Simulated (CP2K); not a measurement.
**CO (SMILES [C-]#[O+]), run twice**

Aim: the energy of CO at IPEA1-xTB.

The calculation is run with CP2K 2026.2.

6 further runs of the same task are left out: 5 that didn't finish, 1 set aside as unsound or not needed.

**Experimental background.**

The most precise values are for electronically excited states of the gas, and each belongs to one isotopologue and one vibrational level. Term energies are counted from the lowest rovibrational level of $X\,^1\Sigma^+$.

For $^{13}\mathrm{C}^{17}\mathrm{O}$, Fourier-transform emission and vacuum-ultraviolet absorption spectra place the $v=0$ levels of $A\,^1\Pi$, $B\,^1\Sigma^+$ and $C\,^1\Sigma^+$ at $64757.7221 \pm 0.0010$, $86917.1236 \pm 0.0014$ and $91918.9416 \pm 0.0017\ \mathrm{cm^{-1}}$, the errors being one standard deviation of the fit only [3]. The absolute accuracy of the $B$ and $C$ energies is no better than $0.04\ \mathrm{cm^{-1}}$. The energy of $A\,^1\Pi$ between potential minima lies roughly $300\ \mathrm{cm^{-1}}$ above its $v=0$ term value, because the zero-point energy falls on excitation.

For $^{12}\mathrm{C}^{16}\mathrm{O}$, absorption and laser data give $A\,^1\Pi$ levels at $67675.9408 \pm 0.0006$ ($v=2$), $69088.368 \pm 0.018$ ($v=3$) and $70465.956 \pm 0.007\ \mathrm{cm^{-1}}$ ($v=4$) [6]. The successive spacings, $1412.43$ and $1377.59\ \mathrm{cm^{-1}}$, test an anharmonic potential curve rather than a harmonic frequency.

All these $A\,^1\Pi$ energies are deperturbed: the mixing with neighbouring states has been removed in a fit. They therefore compare with a calculation of the uncoupled state, not directly with observed lines. The mixing matters, since $I\,^1\Sigma^-$ ($v=3$) lies at $67696.79 \pm 0.03\ \mathrm{cm^{-1}}$ [6], only $21\ \mathrm{cm^{-1}}$ above $A\,^1\Pi$ ($v=2$).

The rotational constants of $^{13}\mathrm{C}^{17}\mathrm{O}$ include $1.493035 \pm 0.000018$ and $1.472586 \pm 0.000016\ \mathrm{cm^{-1}}$ for deperturbed $A\,^1\Pi$ with $v=0$ and $1$, and $1.8132349 \pm 0.0000093$ and $1.8095821 \pm 0.0000082\ \mathrm{cm^{-1}}$ for the $v=0$ levels of $B\,^1\Sigma^+$ and $C\,^1\Sigma^+$ [3]. They are to be compared with calculated $B_v$, using the masses of this isotopologue, and not with $B_e$.

For $d\,^3\Delta$ ($v=4$) in $^{12}\mathrm{C}^{16}\mathrm{O}$, absorption by gas at 900 K gives a spin-orbit constant of $-16.52 \pm 0.01\ \mathrm{cm^{-1}}$ and a spin-spin constant of $1.15 \pm 0.03\ \mathrm{cm^{-1}}$, from a fit that held the $A\,^1\Pi$ term energies and rotational constants at earlier values [1]. Both are effective parameters of that fit.

Higher up, laser photodissociation of $^{13}\mathrm{C}^{16}\mathrm{O}$ in a supersonic beam gives a band head at $107201.3 \pm 1.5\ \mathrm{cm^{-1}}$ for the $(5p\sigma)\,^1\Sigma^+$ state and an $R(0)$ line at $107291.4 \pm 1.5\ \mathrm{cm^{-1}}$ for $(5p\pi)\,^1\Pi$, both with $v'=0$ [5]. Neither is a vertical excitation energy.

The thermochemical values come from reference works and serve as general checks. At 298 K they are a formation enthalpy of $-110.54\ \mathrm{kJ/mol}$ [2], a combustion enthalpy of $-283.0\ \mathrm{kJ}$ per mole of CO [8] and a dissociation enthalpy of $256.9\ \mathrm{kcal/mol}$ [4], which is not a well depth. The standard entropy is $197.6\ \mathrm{J/(mol\,K)}$ [7].

The stretching band at $2090\ \mathrm{cm^{-1}}$ belongs to $\mathrm{C}^{18}\mathrm{O}$ formed in an electron-irradiated $^{13}\mathrm{C}^{18}\mathrm{O}{:}\mathrm{CS_2}$ ice at 7 K [9]. It is an anharmonic fundamental of a molecule in a solid, and so only an approximate guide to the free one.

Sources

[1] "VUV-synchrotron absorption studies of N$_2$ and CO at 900 K" (2015, arXiv:1501.03195)
[2] a printed reference work, on heat capacity and heats of formation for combustion
[3] "Fourier-transform spectroscopy of $^{13}$C$^{17}$O and deperturbation analysis of the A$^1\Pi$ ($\nu$ = 0 - 3) levels" (2022, arXiv:2204.11466)
[4] a printed reference work, on bond dissociation energies of gaseous molecules
[5] "Strong and selective isotope effect in the vacuum ultraviolet photodissociation branching ratios of carbon monoxide" (2019, doi:10.1038/s41467-019-11086-z)
[6] "Spectroscopy and perturbation analysis of the CO A$^1\Pi-$X$^1\Sigma^+$ (2,0), (3,0) and (4,0) bands" (2015, arXiv:1510.02509)
[7] a printed reference work, on thermochemical and physical properties of inorganic compounds
[8] a printed reference work, on standard thermochemical data of inorganic and organic substances
[9] "Ice origins of OCS and chemistry of CS2-bearing ice mantles" (2024, arXiv:2410.07736)

The runs below aren't set against these values.

## Step 1: Starting point

CO: 2 atoms, total charge 0, spin state singlet. As SMILES, `[C-]#[O+]`. The coordinates come from a PBE0-D4/def2-TZVP relaxation.

Bond lengths: C1–O2 1.123 Å.

## Step 2: First attempt

job.inp

```
&GLOBAL
  PROJECT job
  RUN_TYPE ENERGY
  PRINT_LEVEL MEDIUM
&END GLOBAL

&FORCE_EVAL
  METHOD Quickstep
  &DFT
    &QS
      METHOD XTB
      EPS_DEFAULT 1.0E-10
      &XTB
        GFN_TYPE TBLITE
        &TBLITE
          METHOD IPEA1
        &END TBLITE
        CHECK_ATOMIC_CHARGES F
      &END XTB
    &END QS
    &POISSON
      PERIODIC NONE
      POISSON_SOLVER ANALYTIC
    &END POISSON
    &SCF
      SCF_GUESS ATOMIC
      EPS_SFC 1.0E-07
      MAX_SCF 150
      ADDED_MOS 2
      &DIAGONALIZATION
        ALGORITHM STANDARD
      &END DIAGONALIZATION
      &MIXING
        METHOD DIRECT_P_MIXING
        ALPHA 0.4
      &END MIXING
      &SMEAR ON
        METHOD FERMI_DIRAC
        ELECTRONIC_TEMPERATURE [K] 300
      &END SMEAR
    &END SCF
    &PRINT
      &MOMENTS
        PERIODIC F
        REFERENCE COM
        MAX_MOMENT 1
      &END MOMENTS
      &MO ON
        ENERGIES T
        OCCUPATION_NUMBERS T
        NDIGITS 6
        &EACH
          QS_SCF 0
        &END EACH
        ADD_LAST NUMERIC
      &END MO
      &HIRSHFELD OFF
      &END HIRSHFELD
    &END PRINT
  &END DFT
  &SUBSYS
    &CELL
      ABC 13 12.3 12.5
      PERIODIC NONE
    &END CELL
    &COORD
      UNIT bohr
      C      0.9068796    -0.2930965     0.4671403
      O     -0.9068796     0.2930965    -0.4671403
    &END COORD
    &TOPOLOGY
      &CENTER_COORDINATES
      &END CENTER_COORDINATES
    &END TOPOLOGY
  &END SUBSYS
&END FORCE_EVAL
```

Run with:

```
$ OMP_NUM_THREADS=1 cp2k.psmp -i job.inp > job.out 2>&1
```

The log of the run:

```text
Possible matches for unknown keyword

 EPS_SFC

   keyword EPS_SCF in section %__ROOT__%FORCE_EVAL%DFT%SCF score:  108
   keyword EPS_SCF in section %__ROOT__%FORCE_EVAL%DFT%XAS%SCF score:  108
   keyword EPS_LUMO in section %__ROOT__%FORCE_EVAL%DFT%SCF score:  106
   keyword EPS_DIIS in section %__ROOT__%FORCE_EVAL%DFT%SCF score:  106
   keyword EPS_LUMO in section %__ROOT__%FORCE_EVAL%DFT%XAS%SCF score:  106

 *******************************************************************************
 *   ___                                                                       *
 *  /   \                                                                      *
 * [ABORT]                                                                     *
 *  \___/             found an unknown keyword EPS_SFC in section SCF          *
 *    |                                                                        *
 *  O/|                                                                        *
 * /| |                                                                        *
 * / \                                               input/input_parsing.F:253 *
 *******************************************************************************

 ===== Routine Calling Stack =====

            5 section_vals_parse
            4 section_vals_parse
            3 section_vals_parse
            2 section_vals_parse
            1 read_input

Program received signal SIGABRT: Process abort signal.

Backtrace for this error:
#0  0x4671dc87f957 in ???
#1  0x4671fd134cac in __pthread_kill_implementation
#2  0x4671fd0dbfb7 in raise
#3  0x4671fd0c5d37 in abort
#4  0x4671dcf52d83 in ???
#5  0x4671dcf54297 in ???
#6  0x4671dd0c42b7 in ???
#7  0x4671dd0c38f7 in ???
#8  0x4671dd0c38f7 in ???
#9  0x4671dd0c38f7 in ???
#10  0x4671dc999807 in ???
#11  0x4671dd204e8b in ???
#12  0x4671dd209d0b in ???
#13  0x4671dc920db3 in ???
#14  0x4671dc91ef13 in ???
#15  0x4671fd0c6573 in __libc_start_call_main
#16  0x4671fd0c6657 in __libc_start_main_impl
#17  0x4671dc91f06f in ???
#18  0xffffffffffffffff in ???
```

It took 0.48 s on 1 thread of Arm Neoverse N1, shared host; peak memory 0.13 GiB.

## Step 3: Reading the log

The input was rejected.

The telling line is `\___/             found an unknown keyword EPS_SFC in section SCF`. The cause is that the input text is malformed or holds a word that the program doesn't know.

## Step 4: Try two

run.inp

```
&global
  project run
  run_type ENERGY
  print_level MEDIUM
&end
&force_eval
  method QUICKSTEP
  &dft
    &qs
      method XTB
      eps_default 1.0E-10
      &xtb
        gfn_type TBLITE
        &tblite
          method IPEA1
        &end
        check_atomic_charges F
      &end
    &end
    &poisson
      periodic NONE
      poisson_solver ANALYTIC
    &end
    &scf
      scf_guess ATOMIC
      eps_scf 1.0E-07
      max_scf 150
      added_mos 2
      &diagonalization
        algorithm STANDARD
      &end
      &mixing
        method DIRECT_P_MIXING
        alpha 0.4
      &end
      &smear ON
        method FERMI_DIRAC
        electronic_temperature [K] 300
      &end
    &end
    &print
      &moments
        periodic F
        reference COM
        max_moment 1
      &end
      &mo ON
        energies T
        occupation_numbers T
        ndigits 6
        &each
          qs_scf 0
        &end
        add_last NUMERIC
      &end
      &hirshfeld OFF
      &end
    &end
  &end
  &subsys
    &cell
      abc 13 12.3 12.5
      periodic NONE
    &end
    &coord
      UNIT bohr
      C      0.9068796    -0.2930965     0.4671403
      O     -0.9068796     0.2930965    -0.4671403
    &end
    &topology
      &center_coordinates
      &end
    &end
  &end
&end
```

Run with:

```
$ OMP_NUM_THREADS=1 cp2k.psmp run.inp > run.out
```

The log of the run:

```text
CP2K| version string:                                       CP2K version 2026.2
[...]
 GLOBAL| Method name                                                        CP2K
[...]
 GLOBAL| Run type                                                         ENERGY
[...]
                             - Atoms:                                          2
[...]
                             - Spherical basis functions:                     10
[...]
 Number of electrons:                                                         10
[...]
  *** SCF run converged in    20 steps ***
[...]
  Fermi energy:                                                -0.26609450502389
[...]
 TB_DIPOLE| Moment [Debye]          0.61268991      -0.19801666       0.31560104
 TB_DIPOLE| Derivative [a.u.]       0.00000000       0.00000000       0.00000000
[...]
 ENERGY| Total FORCE_EVAL ( QS ) energy [hartree]             -7.037823322210162
[...]
```

Run time: 0.44 s. Hardware: 1 thread of Arm Neoverse N1, shared host; peak memory 0.14 GiB.

## Step 5: Summary of results

Level: IPEA1-xTB.

| quantity | value |
| --- | --- |
| total energy | -7.03782 Eh |
| dipole moment (from atomic charges alone) | 0.72 D |
| HOMO energy | -13.48 eV |
| LUMO energy | -6.32 eV |
| HOMO–LUMO gap | 7.17 eV |

What this shows: The dipole comes from point charges on the atoms alone, without atomic dipoles, so it is partial.
